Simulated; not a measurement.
# MnO (Fm-3m): seeking the equilibrium cell, part 2 of 3

Where does the pressure of MnO (Fm-3m) vanish?

DFT r²SCAN, scalar-relativistic, plane waves, PAW.

## Step 4: Another level, run 3

input.yaml reads:

```yaml
crystal:
  lattice:
    - [0.0, 2.2273987587, 2.2273987587]
    - [2.2273987587, 0.0, 2.2273987587]
    - [2.2273987587, 2.2273987587, 0.0]
  atoms:
    - { symbol: Mn, position: [0.0, 0.0, 0.0], spin: 5.0 }
    - { symbol: O, position: [0.5, 0.5, 0.5] }
basis:
  ecutwfc: 500
  ecutrho_ratio: 4
kpoints:
  mp_grid: { grid: [14, 14, 14] }
hamiltonian:
  xc: r2scan
scf:
  occupations: { method: gaussian, width: 0.05 }
output:
  forces: true
  stress: true
  eigenvalues: true
  populations: true
magnetization:
  spin_polarized: true
```

Launch:

```sh
> dft run input.yaml --threads 2 --pin off --max-ram 5120MiB --backend cpu --events-out ev --progress --plain --runs-dir out
```

Log:

```text
Warning: RAYON_NUM_THREADS=2 ignored (pool sized by the plan → 2); use --threads N
Engine: dft, aarch64-unknown-linux-gnu
Pseudopotentials: kind: paw
Pseudopotential: Mn, paw, valence charge 15, recommended cutoff 500 eV (meta_gga), Mn.paw
Pseudopotential: O, paw, valence charge 6, recommended cutoff 500 eV (meta_gga), O.paw
Functional definition: r2SCAN
  parameter k0 = 0.174
  parameter k1 = 0.065
  parameter a1 = 4.9479
  exchange = r2scan_x(k0 = k0, k1 = k1, a1 = a1)
  correlation = r2scan_c
Crystal: 2 atoms, lattice volume = 22.102 Å³
Basis set: ecut = 500 eV, 537 PW (Γ), exchange–correlation on 96×96×96 points (64 copies of the dense FFT grid, shifted against one another)
Bands: 17, of which v1, the nominal top of the filled ones, is band 11 counted from 1 (10 counted from 0)
Symmetry: 48 space group operations
Space group: Fm-3m (ITA 225), of the structure as read, at distance tolerance 2.8e-5 Å
Magnetic group: BNS 225.116 (UNI 1618), of the structure as read, at distance tolerance 2.8e-5 Å
k-points: 104 of 2744
Non-local potential: Mn, projectors of the file, l = 0: 3, l = 1: 2, l = 2: 3, l = 3: 1
Non-local potential: O, projectors of the file, l = 0: 2, l = 1: 2, l = 2: 1
PAW form: soft (Blöchl's): semilocal exchange-correlation on the pseudo side does not see the compensation charge
PAW frozen core: Mn, regenerated for the run's functional (the file was generated under x = pbe(κ = 0.804, μ = 0.2195149727645171), c = pbe(β = 0.06672455060314922))
PAW frozen core: O, regenerated for the run's functional (the file was generated under x = pbe(κ = 0.804, μ = 0.2195149727645171), c = pbe(β = 0.06672455060314922))
PAW one-centre angular grid: Mn, 590 points (default); XC on 160 Gauss nodes
PAW one-centre angular grid: O, 302 points (default); XC on 160 Gauss nodes
Initial density: superposition of atomic densities (chi_scale 0.1, normalization cell, long waves kept (reshape's long-wave potential 0.00 eV rms))
Starting moments: Σ|m| = 5 μB on 1 of 2 sites
Initial wavefunctions: pseudopotential atomic-orbital guess
Functional: x = r2scan, c = r2scan; τ floored in thin density (d = 2e-4 eV/Å³)
SCF iter   1: F=—  HF=-4473.955563 eV  |F-HF|=—  |Δ(HF+E_count)|=         —  Δρ=9.85e-2 (↑9.85e-2 ↓6.80e-2)  dr2=4.14e0  dr2_τ=1.18e-2  dr2_m=1.94e-1  M=4.994 μB ∫|m|=4.994 μB  β_m=1.00  ethr=3.10e-3  ⟨swp⟩=3.8  Hψ=14539  notcnv=0
Mixer restart at iter 1: flushing history
preconditioner: auto → none  [metal: Δε(μ)=0.017 eV  Ē_g=14.169 eV  σ=0.050 eV  W_gap=0.19  n_scr=8 (ndim 8)  ℏωp=28.5 eV  f_vac=0.000  D(μ)=0.15/eV (n_scr^D=0)  sad-step TF]
SCF iter   2: F=—  HF=-4473.582943 eV  |F-HF|=—  |Δ(HF+E_count)|=   3.73e-1  Δρ=4.98e-2 (↑3.90e-2 ↓4.98e-2)  dr2=1.44e0  dr2_τ=2.69e-2  dr2_m=1.07e-2  M=5.000 μB ∫|m|=5.000 μB  β_m=1.00  ethr=3.10e-3  ⟨swp⟩=2.3  Hψ=7924  notcnv=0  defer=358  κ⁻¹=1.0e0(r=1)
SCF iter   3: F=—  HF=-4473.580720 eV  |F-HF|=—  |Δ(HF+E_count)|=   2.22e-3  Δρ=1.52e-2 (↑1.29e-2 ↓1.52e-2)  dr2=1.02e-1  dr2_τ=2.43e-3  dr2_m=1.04e-2  M=5.000 μB ∫|m|=5.000 μB  β_m=1.00  ethr=3.10e-3  ⟨swp⟩=2.5  Hψ=7731  notcnv=0  defer=358  κ⁻¹=8.0e-2(r=2)
SCF iter   4: F=—  HF=-4473.534377 eV  |F-HF|=—  |Δ(HF+E_count)|=         —  Δρ=9.50e-3 (↑7.77e-3 ↓9.50e-3)  dr2=4.44e-2  dr2_τ=1.37e-3  dr2_m=2.87e-4  M=4.999 μB ∫|m|=4.999 μB  β_m=1.00  ethr=4.84e-4  ⟨swp⟩=2.7  Hψ=7068  notcnv=0  defer=358
Mixer restart at iter 4: flushing history
SCF iter   5: F=—  HF=-4473.543089 eV  |F-HF|=—  |Δ(HF+E_count)|=   8.71e-3  Δρ=4.76e-3 (↑4.68e-3 ↓4.76e-3)  dr2=8.53e-3  dr2_τ=3.62e-4  dr2_m=5.22e-6  M=5.000 μB ∫|m|=5.000 μB  β_m=1.00  ethr=2.11e-4  ⟨swp⟩=2.3  Hψ=5237  notcnv=0  defer=358  κ⁻¹=1.0e0(r=1)
SCF iter   6: F=—  HF=-4473.570768 eV  |F-HF|=—  |Δ(HF+E_count)|=   2.77e-2  Δρ=3.55e-3 (↑3.13e-3 ↓3.55e-3)  dr2=4.99e-3  dr2_τ=1.24e-4  dr2_m=3.16e-5  M=5.000 μB ∫|m|=5.000 μB  β_m=1.00  ethr=4.06e-5  ⟨swp⟩=2.0  Hψ=5236  notcnv=0  defer=357  κ⁻¹=2.6e-2(r=2)
SCF iter   7: F=—  HF=-4473.604506 eV  |F-HF|=—  |Δ(HF+E_count)|=   3.37e-2  Δρ=1.42e-3 (↑1.31e-3 ↓1.42e-3)  dr2=1.27e-3  dr2_τ=1.54e-5  dr2_m=3.78e-6  M=5.000 μB ∫|m|=5.000 μB  β_m=1.00  ethr=2.37e-5  ⟨swp⟩=2.2  Hψ=6265  notcnv=0  defer=357  κ⁻¹=9.0e-3(r=3)
SCF iter   8: F=—  HF=-4473.613437 eV  |F-HF|=—  |Δ(HF+E_count)|=   8.93e-3  Δρ=6.31e-4 (↑6.31e-4 ↓6.25e-4)  dr2=2.06e-4  dr2_τ=4.02e-6  dr2_m=5.42e-7  M=5.000 μB ∫|m|=5.000 μB  β_m=1.00  ethr=6.06e-6  ⟨swp⟩=2.0  Hψ=6713  notcnv=0  defer=357  κ⁻¹=1.1e-3(r=4)
SCF iter   9: F=—  HF=-4473.613983 eV  |F-HF|=—  |Δ(HF+E_count)|=   5.45e-4  Δρ=2.90e-4 (↑2.37e-4 ↓2.90e-4)  dr2=3.22e-5  dr2_τ=8.65e-7  dr2_m=9.60e-7  M=5.000 μB ∫|m|=5.000 μB  β_m=1.00  ethr=9.80e-7  ⟨swp⟩=2.5  Hψ=5416  notcnv=0  defer=357  κ⁻¹=2.9e-4(r=5)
SCF iter  10: F=—  HF=-4473.614059 eV  |F-HF|=—  |Δ(HF+E_count)|=   7.63e-5  Δρ=6.07e-5 (↑6.07e-5 ↓5.20e-5)  dr2=1.20e-6  dr2_τ=4.41e-8  dr2_m=1.55e-7  M=5.000 μB ∫|m|=5.000 μB  β_m=1.00  ethr=1.54e-7  ⟨swp⟩=2.0  Hψ=4889  notcnv=0  defer=357  κ⁻¹=5.6e-5(r=6)
SCF iter  11: F=—  HF=-4473.614060 eV  |F-HF|=—  |Δ(HF+E_count)|=   8.78e-7  Δρ=2.09e-5 (↑2.09e-5 ↓1.60e-5)  dr2=1.28e-7  dr2_τ=4.81e-9  dr2_m=3.36e-9  M=5.000 μB ∫|m|=5.000 μB  β_m=1.00  ethr=5.73e-9  ⟨swp⟩=2.4  Hψ=4759  notcnv=0  defer=357  κ⁻¹=3.8e-7(r=7)
SCF iter  12: F=—  HF=-4473.614061 eV  |F-HF|=—  |Δ(HF+E_count)|=   1.50e-6  Δρ=1.05e-5 (↑1.05e-5 ↓7.26e-6)  dr2=3.45e-8  dr2_τ=1.28e-9  dr2_m=1.18e-9  M=5.000 μB ∫|m|=5.000 μB  β_m=1.00  ethr=6.12e-10  ⟨swp⟩=2.0  Hψ=5721  notcnv=0  defer=357  κ⁻¹=1.5e-7(r=8)
SCF iter  13: F=—  HF=-4473.614062 eV  |F-HF|=—  |Δ(HF+E_count)|=   3.30e-7  Δρ=1.75e-6 (↑1.60e-6 ↓1.75e-6)  dr2=8.45e-10  dr2_τ=3.38e-11  dr2_m=2.99e-10  M=5.000 μB ∫|m|=5.000 μB  β_m=1.00  ethr=1.64e-10  ⟨swp⟩=2.0  Hψ=5721  notcnv=0  defer=357  κ⁻¹=2.0e-7(r=8)
SCF iter  14: F=-4473.614062 eV  HF=-4473.614062 eV  |F-HF|=1.33e-10  |Δ(HF+E_count)|=   1.14e-8  Δρ=1.85e-6 (↑6.69e-7 ↓1.85e-6)  dr2=1.31e-9  dr2_τ=2.85e-11  dr2_m=7.86e-11  M=5.000 μB ∫|m|=5.000 μB  ethr=4.02e-12  ⟨swp⟩=3.2  Hψ=13651  notcnv=0
SCF 1 converged in 14 iterations: F = -4473.614062 eV  dr2 = 1.31e-9
this state was not tested for a lower state beside it, because the mixer in use, unlike msr1, does not test its closes by its own steps (another_mixer; see scf.mixing.algorithm and scf.lower_state_search)
SCF converged after 14 iterations
Magnetization: 5.0000 μB (13.0000 up, 8.0000 down)
Absolute magnetization: 5.0000 μB (∫|ρ↑−ρ↓|, with the PAW one-centre terms)
Spin contamination: 0.0045 ħ² per cell (⟨S²⟩ above its minimum at these occupations)
Per-site moments (μB) at R_I (Å): [(4.269748013285099, 0.9188019879637501), (0.2575964836810681, 0.9188019879637501)]
Free energy (F): -4473.614062 eV
Harris-Foulkes:  -4473.614062 eV  (|F-HF|=1.33e-10)
Internal energy: -4473.614032 eV  (E = F + TS)
E sigma→0 (E₀):  -4473.614047 eV
Entropy (-TS):   -0.000029 eV (-0.015 meV/atom)
Fermi energy:    13.089669 eV
--- Per-component energies (eV) ---
  E_band       = -271.419145
  E_kinetic    = 475.307893
  E_local      = -2245.385916  (includes V_loc(G=0)·N_el)
  E_nonlocal   = 305.954699
  E_hartree    = 902.543561
  E_xc         = -180.311050
  E_vxc        = -262.756991  (∫ρ·V_xc dr)
  E_paw        = -1480.370979  (= ΣΔE_a)
  E_vpaw       = -367.147498  (= ΣTr[D̂ρ^β])
  E_aug_tail   = 0.001023  (compensation charges beyond the density's cutoff)
  E_vtau       = 17.520124  (kinetic-family band-sum trace: ∫τ·v_τ [+ j·A + Jᵃ·Aᵃ] dr)
  E_ewald      = -2251.038280
  E_core_change = -0.314984  (= ΣΔE_core)
  E_smearing   = -0.000029  (= −TS)
  E_closure    = 0.000000  (closes the sum)
  Σ components = -4473.614062   (vs F -4473.614062, Δ=0.00e0)
--- Forces (eV/Å), atoms counted from 1 ---
  atom   1  Mn    -0.00000000     0.00000000     0.00000000
  atom   2  O      0.00000000    -0.00000000     0.00000000
  max |Σ_I F_I| component: 9.53e-30 eV/Å
--- Stress (GPa, compression-positive) ---
       -0.484872      -0.000000       0.000000
       -0.000000      -0.484872      -0.000000
       -0.000000       0.000000      -0.484872
  P = ⅓ Tr σ = -0.4849 GPa (-4.849 kbar)
--- Band table (eV; the first three rows and the last of 208) ---
  k-point 0 ↑: bands = ["-72.0145", "-39.4963", "-39.4963", "-39.4963", "-8.1460", "9.2535", "9.2535", "9.2535", "9.5061", "9.5061", "9.5061", "10.0051", "10.0051", "12.9262", "27.7740", "29.9721", "29.9721"]
  k-point 1 ↑: bands = ["-72.0142", "-39.4993", "-39.4967", "-39.4967", "-8.1045", "8.6894", "8.8426", "8.8426", "9.5833", "9.5833", "9.7447", "10.3999", "10.3999", "13.3021", "27.0854", "29.8105", "29.8105"]
  k-point 2 ↑: bands = ["-72.0134", "-39.5075", "-39.4978", "-39.4978", "-7.9861", "7.7889", "8.2714", "8.2714", "9.6947", "9.6947", "9.9368", "11.0336", "11.0336", "14.1602", "25.7061", "29.2077", "29.2077"]
  k-point 103 ↓: bands = ["-65.5574", "-33.1317", "-33.1221", "-33.1068", "-6.6205", "7.2214", "7.6479", "7.9803", "15.1019", "15.8640", "16.4970", "16.8067", "17.2544", "23.0357", "23.5840", "24.2050", "26.8413"]
--- Löwdin populations: 2 sites ---
  site symbol       q [e]    m [muB]
     0     Mn     13.7584     4.6908
     1      O      7.1235     0.2991
  spilling = 0.005625 (of n_electrons = 21.000000)
```

Run time: 7 s. Hardware: 2 threads of Arm Neoverse V2, shared host; peak memory 0.42 GiB.

This gives: volume 11.051 Å³/atom, pressure -0.48 GPa, no gap, moments in the atoms' spheres Mn 4.27; O 0.26 μB.

## Step 5: Volume adjusted, run 4

input.yaml reads:

```yaml
crystal:
  lattice:
    - [0.0, 2.224424925, 2.224424925]
    - [2.224424925, 0.0, 2.224424925]
    - [2.224424925, 2.224424925, 0.0]
  atoms:
    - { symbol: Mn, position: [0.0, 0.0, 0.0], spin: 4.7 }
    - { symbol: O, position: [0.5, 0.5, 0.5] }
basis:
  ecutwfc: 500
  ecutrho_ratio: 4
kpoints:
  mp_grid: { grid: [14, 14, 14] }
hamiltonian:
  xc: r2scan
scf:
  occupations: { method: gaussian, width: 0.05 }
output:
  forces: true
  stress: true
  eigenvalues: true
  populations: true
magnetization:
  spin_polarized: true
```

Launch:

```sh
> dft run input.yaml --threads 2 --pin off --max-ram 5120MiB --backend cpu --events-out ev --progress --plain --runs-dir out
```

Log:

```text
Warning: RAYON_NUM_THREADS=2 ignored (pool sized by the plan → 2); use --threads N
[... 10 set-up lines as earlier in the session ...]
Crystal: 2 atoms, lattice volume = 22.013 Å³
Basis set: ecut = 500 eV, 537 PW (Γ), exchange–correlation on 96×96×96 points (64 copies of the dense FFT grid, shifted against one another)
Bands: 17, of which v1, the nominal top of the filled ones, is band 11 counted from 1 (10 counted from 0)
[... 2 set-up lines as earlier in the session ...]
Magnetic group: BNS 225.116 (UNI 1618), of the structure as read, at distance tolerance 2.8e-5 Å
k-points: 104 of 2744
[... 8 set-up lines as earlier in the session ...]
Starting moments: Σ|m| = 4.7 μB on 1 of 2 sites
[... 2 set-up lines as earlier in the session ...]
SCF iter   1: F=—  HF=-4473.914082 eV  |F-HF|=—  |Δ(HF+E_count)|=         —  Δρ=1.15e-1 (↑1.15e-1 ↓6.04e-2)  dr2=4.34e0  dr2_τ=1.22e-2  dr2_m=4.15e-1  M=4.934 μB ∫|m|=4.934 μB  β_m=1.00  ethr=3.10e-3  ⟨swp⟩=3.7  Hψ=14529  notcnv=0
Mixer restart at iter 1: flushing history
preconditioner: auto → none  [metal: Δε(μ)=0.019 eV  Ē_g=13.967 eV  σ=0.050 eV  W_gap=0.21  n_scr=8 (ndim 8)  ℏωp=28.5 eV  f_vac=0.000  D(μ)=0.61/eV (n_scr^D=0)  sad-step TF]
SCF iter   2: F=—  HF=-4473.488099 eV  |F-HF|=—  |Δ(HF+E_count)|=   4.26e-1  Δρ=4.73e-2 (↑4.09e-2 ↓4.73e-2)  dr2=1.42e0  dr2_τ=2.62e-2  dr2_m=9.27e-3  M=4.992 μB ∫|m|=4.992 μB  β_m=1.00  ethr=3.10e-3  ⟨swp⟩=2.5  Hψ=8182  notcnv=0  defer=358  κ⁻¹=1.0e0(r=1)
SCF iter   3: F=—  HF=-4473.546184 eV  |F-HF|=—  |Δ(HF+E_count)|=   5.81e-2  Δρ=1.71e-2 (↑1.26e-2 ↓1.71e-2)  dr2=1.19e-1  dr2_τ=2.94e-3  dr2_m=1.30e-2  M=5.000 μB ∫|m|=5.000 μB  β_m=1.00  ethr=3.10e-3  ⟨swp⟩=2.6  Hψ=7055  notcnv=0  defer=358  κ⁻¹=9.5e-2(r=2)
SCF iter   4: F=—  HF=-4473.522185 eV  |F-HF|=—  |Δ(HF+E_count)|=         —  Δρ=9.51e-3 (↑8.05e-3 ↓9.51e-3)  dr2=4.44e-2  dr2_τ=1.46e-3  dr2_m=3.68e-4  M=4.997 μB ∫|m|=4.997 μB  β_m=1.00  ethr=5.66e-4  ⟨swp⟩=2.6  Hψ=7603  notcnv=0  defer=358
Mixer restart at iter 4: flushing history
SCF iter   5: F=—  HF=-4473.533045 eV  |F-HF|=—  |Δ(HF+E_count)|=   1.09e-2  Δρ=4.72e-3 (↑4.57e-3 ↓4.72e-3)  dr2=8.22e-3  dr2_τ=3.67e-4  dr2_m=9.82e-6  M=4.999 μB ∫|m|=4.999 μB  β_m=1.00  ethr=2.11e-4  ⟨swp⟩=2.3  Hψ=5270  notcnv=0  defer=358  κ⁻¹=1.0e0(r=1)
SCF iter   6: F=—  HF=-4473.564029 eV  |F-HF|=—  |Δ(HF+E_count)|=   3.10e-2  Δρ=3.57e-3 (↑3.12e-3 ↓3.57e-3)  dr2=5.17e-3  dr2_τ=1.21e-4  dr2_m=4.58e-5  M=5.000 μB ∫|m|=5.000 μB  β_m=1.00  ethr=3.91e-5  ⟨swp⟩=2.0  Hψ=5171  notcnv=0  defer=358  κ⁻¹=2.4e-2(r=2)
SCF iter   7: F=—  HF=-4473.602011 eV  |F-HF|=—  |Δ(HF+E_count)|=   3.80e-2  Δρ=1.56e-3 (↑1.43e-3 ↓1.56e-3)  dr2=1.57e-3  dr2_τ=1.86e-5  dr2_m=5.14e-6  M=5.000 μB ∫|m|=5.000 μB  β_m=1.00  ethr=2.46e-5  ⟨swp⟩=2.0  Hψ=5805  notcnv=0  defer=358  κ⁻¹=9.0e-3(r=3)
SCF iter   8: F=—  HF=-4473.613508 eV  |F-HF|=—  |Δ(HF+E_count)|=   1.15e-2  Δρ=6.78e-4 (↑6.78e-4 ↓6.75e-4)  dr2=2.25e-4  dr2_τ=4.86e-6  dr2_m=5.97e-7  M=5.000 μB ∫|m|=5.000 μB  β_m=1.00  ethr=7.47e-6  ⟨swp⟩=2.0  Hψ=6478  notcnv=0  defer=358  κ⁻¹=1.1e-3(r=4)
SCF iter   9: F=—  HF=-4473.614044 eV  |F-HF|=—  |Δ(HF+E_count)|=   5.36e-4  Δρ=3.09e-4 (↑2.44e-4 ↓3.09e-4)  dr2=3.66e-5  dr2_τ=9.61e-7  dr2_m=1.53e-6  M=5.000 μB ∫|m|=5.000 μB  β_m=1.00  ethr=1.07e-6  ⟨swp⟩=2.1  Hψ=5827  notcnv=0  defer=358  κ⁻¹=2.8e-4(r=5)
SCF iter  10: F=—  HF=-4473.614138 eV  |F-HF|=—  |Δ(HF+E_count)|=   9.45e-5  Δρ=6.54e-5 (↑6.54e-5 ↓6.48e-5)  dr2=1.97e-6  dr2_τ=6.07e-8  dr2_m=1.16e-7  M=5.000 μB ∫|m|=5.000 μB  β_m=1.00  ethr=1.74e-7  ⟨swp⟩=2.0  Hψ=4889  notcnv=0  defer=358  κ⁻¹=5.4e-5(r=6)
SCF iter  11: F=—  HF=-4473.614141 eV  |F-HF|=—  |Δ(HF+E_count)|=   2.94e-6  Δρ=2.10e-5 (↑2.10e-5 ↓1.66e-5)  dr2=1.20e-7  dr2_τ=5.29e-9  dr2_m=3.77e-9  M=5.000 μB ∫|m|=5.000 μB  β_m=1.00  ethr=9.39e-9  ⟨swp⟩=2.0  Hψ=4731  notcnv=0  defer=358  κ⁻¹=3.9e-7(r=7)
SCF iter  12: F=—  HF=-4473.614143 eV  |F-HF|=—  |Δ(HF+E_count)|=   1.31e-6  Δρ=1.15e-5 (↑1.15e-5 ↓8.67e-6)  dr2=4.13e-8  dr2_τ=1.59e-9  dr2_m=9.82e-10  M=5.000 μB ∫|m|=5.000 μB  β_m=1.00  ethr=5.73e-10  ⟨swp⟩=2.0  Hψ=5705  notcnv=0  defer=358  κ⁻¹=1.7e-7(r=8)
SCF iter  13: F=—  HF=-4473.614143 eV  |F-HF|=—  |Δ(HF+E_count)|=   4.39e-7  Δρ=1.83e-6 (↑1.83e-6 ↓1.83e-6)  dr2=8.21e-10  dr2_τ=4.25e-11  dr2_m=4.19e-10  M=5.000 μB ∫|m|=5.000 μB  β_m=1.00  ethr=1.97e-10  ⟨swp⟩=2.0  Hψ=5721  notcnv=0  defer=358  κ⁻¹=1.9e-7(r=8)
SCF iter  14: F=-4473.614143 eV  HF=-4473.614143 eV  |F-HF|=6.73e-11  |Δ(HF+E_count)|=   9.49e-9  Δρ=1.52e-6 (↑5.45e-7 ↓1.52e-6)  dr2=7.40e-10  dr2_τ=1.92e-11  dr2_m=6.22e-11  M=5.000 μB ∫|m|=5.000 μB  ethr=3.91e-12  ⟨swp⟩=3.3  Hψ=13667  notcnv=0
SCF 1 converged in 14 iterations: F = -4473.614143 eV  dr2 = 7.40e-10
this state was not tested for a lower state beside it, because the mixer in use, unlike msr1, does not test its closes by its own steps (another_mixer; see scf.mixing.algorithm and scf.lower_state_search)
SCF converged after 14 iterations
Magnetization: 5.0000 μB (13.0000 up, 8.0000 down)
Absolute magnetization: 5.0000 μB (∫|ρ↑−ρ↓|, with the PAW one-centre terms)
Spin contamination: 0.0044 ħ² per cell (⟨S²⟩ above its minimum at these occupations)
Per-site moments (μB) at R_I (Å): [(4.2665826033217815, 0.9175752815625001), (0.2590405521448311, 0.9175752815625001)]
Free energy (F): -4473.614143 eV
Harris-Foulkes:  -4473.614143 eV  (|F-HF|=6.73e-11)
Internal energy: -4473.614114 eV  (E = F + TS)
E sigma→0 (E₀):  -4473.614128 eV
Entropy (-TS):   -0.000029 eV (-0.015 meV/atom)
Fermi energy:    13.174324 eV
--- Per-component energies (eV) ---
  E_band       = -270.053763
  E_kinetic    = 475.451553
  E_local      = -2240.859334  (includes V_loc(G=0)·N_el)
  E_nonlocal   = 305.982930
  E_hartree    = 900.915935
  E_xc         = -180.357692
  E_vxc        = -262.817476  (∫ρ·V_xc dr)
  E_paw        = -1480.385833  (= ΣΔE_a)
  E_vpaw       = -367.161689  (= ΣTr[D̂ρ^β])
  E_aug_tail   = 0.001003  (compensation charges beyond the density's cutoff)
  E_vtau       = 17.517133  (kinetic-family band-sum trace: ∫τ·v_τ [+ j·A + Jᵃ·Aᵃ] dr)
  E_ewald      = -2254.047693
  E_core_change = -0.314984  (= ΣΔE_core)
  E_smearing   = -0.000029  (= −TS)
  E_closure    = 0.000000  (closes the sum)
  Σ components = -4473.614143   (vs F -4473.614143, Δ=0.00e0)
--- Forces (eV/Å), atoms counted from 1 ---
  atom   1  Mn    -0.00000000     0.00000000     0.00000000
  atom   2  O      0.00000000    -0.00000000    -0.00000000
  max |Σ_I F_I| component: 2.95e-29 eV/Å
--- Stress (GPa, compression-positive) ---
        0.184727       0.000000       0.000000
        0.000000       0.184727       0.000000
       -0.000000       0.000000       0.184727
  P = ⅓ Tr σ = 0.1847 GPa (1.847 kbar)
--- Band table (eV; the first three rows and the last of 208) ---
  k-point 0 ↑: bands = ["-71.9387", "-39.4206", "-39.4206", "-39.4206", "-8.1069", "9.3080", "9.3080", "9.3080", "9.5753", "9.5753", "9.5753", "10.0779", "10.0779", "13.0158", "27.8584", "30.0779", "30.0779"]
  k-point 1 ↑: bands = ["-71.9384", "-39.4236", "-39.4210", "-39.4210", "-8.0651", "8.7452", "8.8989", "8.8989", "9.6527", "9.6527", "9.8129", "10.4713", "10.4713", "13.3913", "27.1743", "29.9174", "29.9174"]
  k-point 2 ↑: bands = ["-71.9376", "-39.4319", "-39.4220", "-39.4220", "-7.9457", "7.8417", "8.3259", "8.3259", "9.7653", "9.7653", "10.0071", "11.1071", "11.1071", "14.2498", "25.7991", "29.3171", "29.3171"]
  k-point 103 ↓: bands = ["-65.4825", "-33.0581", "-33.0484", "-33.0328", "-6.5705", "7.2686", "7.6965", "8.0295", "15.1696", "15.9364", "16.5773", "16.8846", "17.3358", "23.1450", "23.6826", "24.3046", "26.9562"]
--- Löwdin populations: 2 sites ---
  site symbol       q [e]    m [muB]
     0     Mn     13.7593     4.6890
     1      O      7.1229     0.3010
  spilling = 0.005610 (of n_electrons = 21.000000)
```

Run time: 6.8 s. Hardware: 2 threads of Arm Neoverse V2, shared host; peak memory 0.43 GiB.

This gives: volume 11.007 Å³/atom, pressure 0.18 GPa, metallic, moments in the atoms' spheres Mn 4.27; O 0.26 μB.

(Part 2 of 3 ends here.)
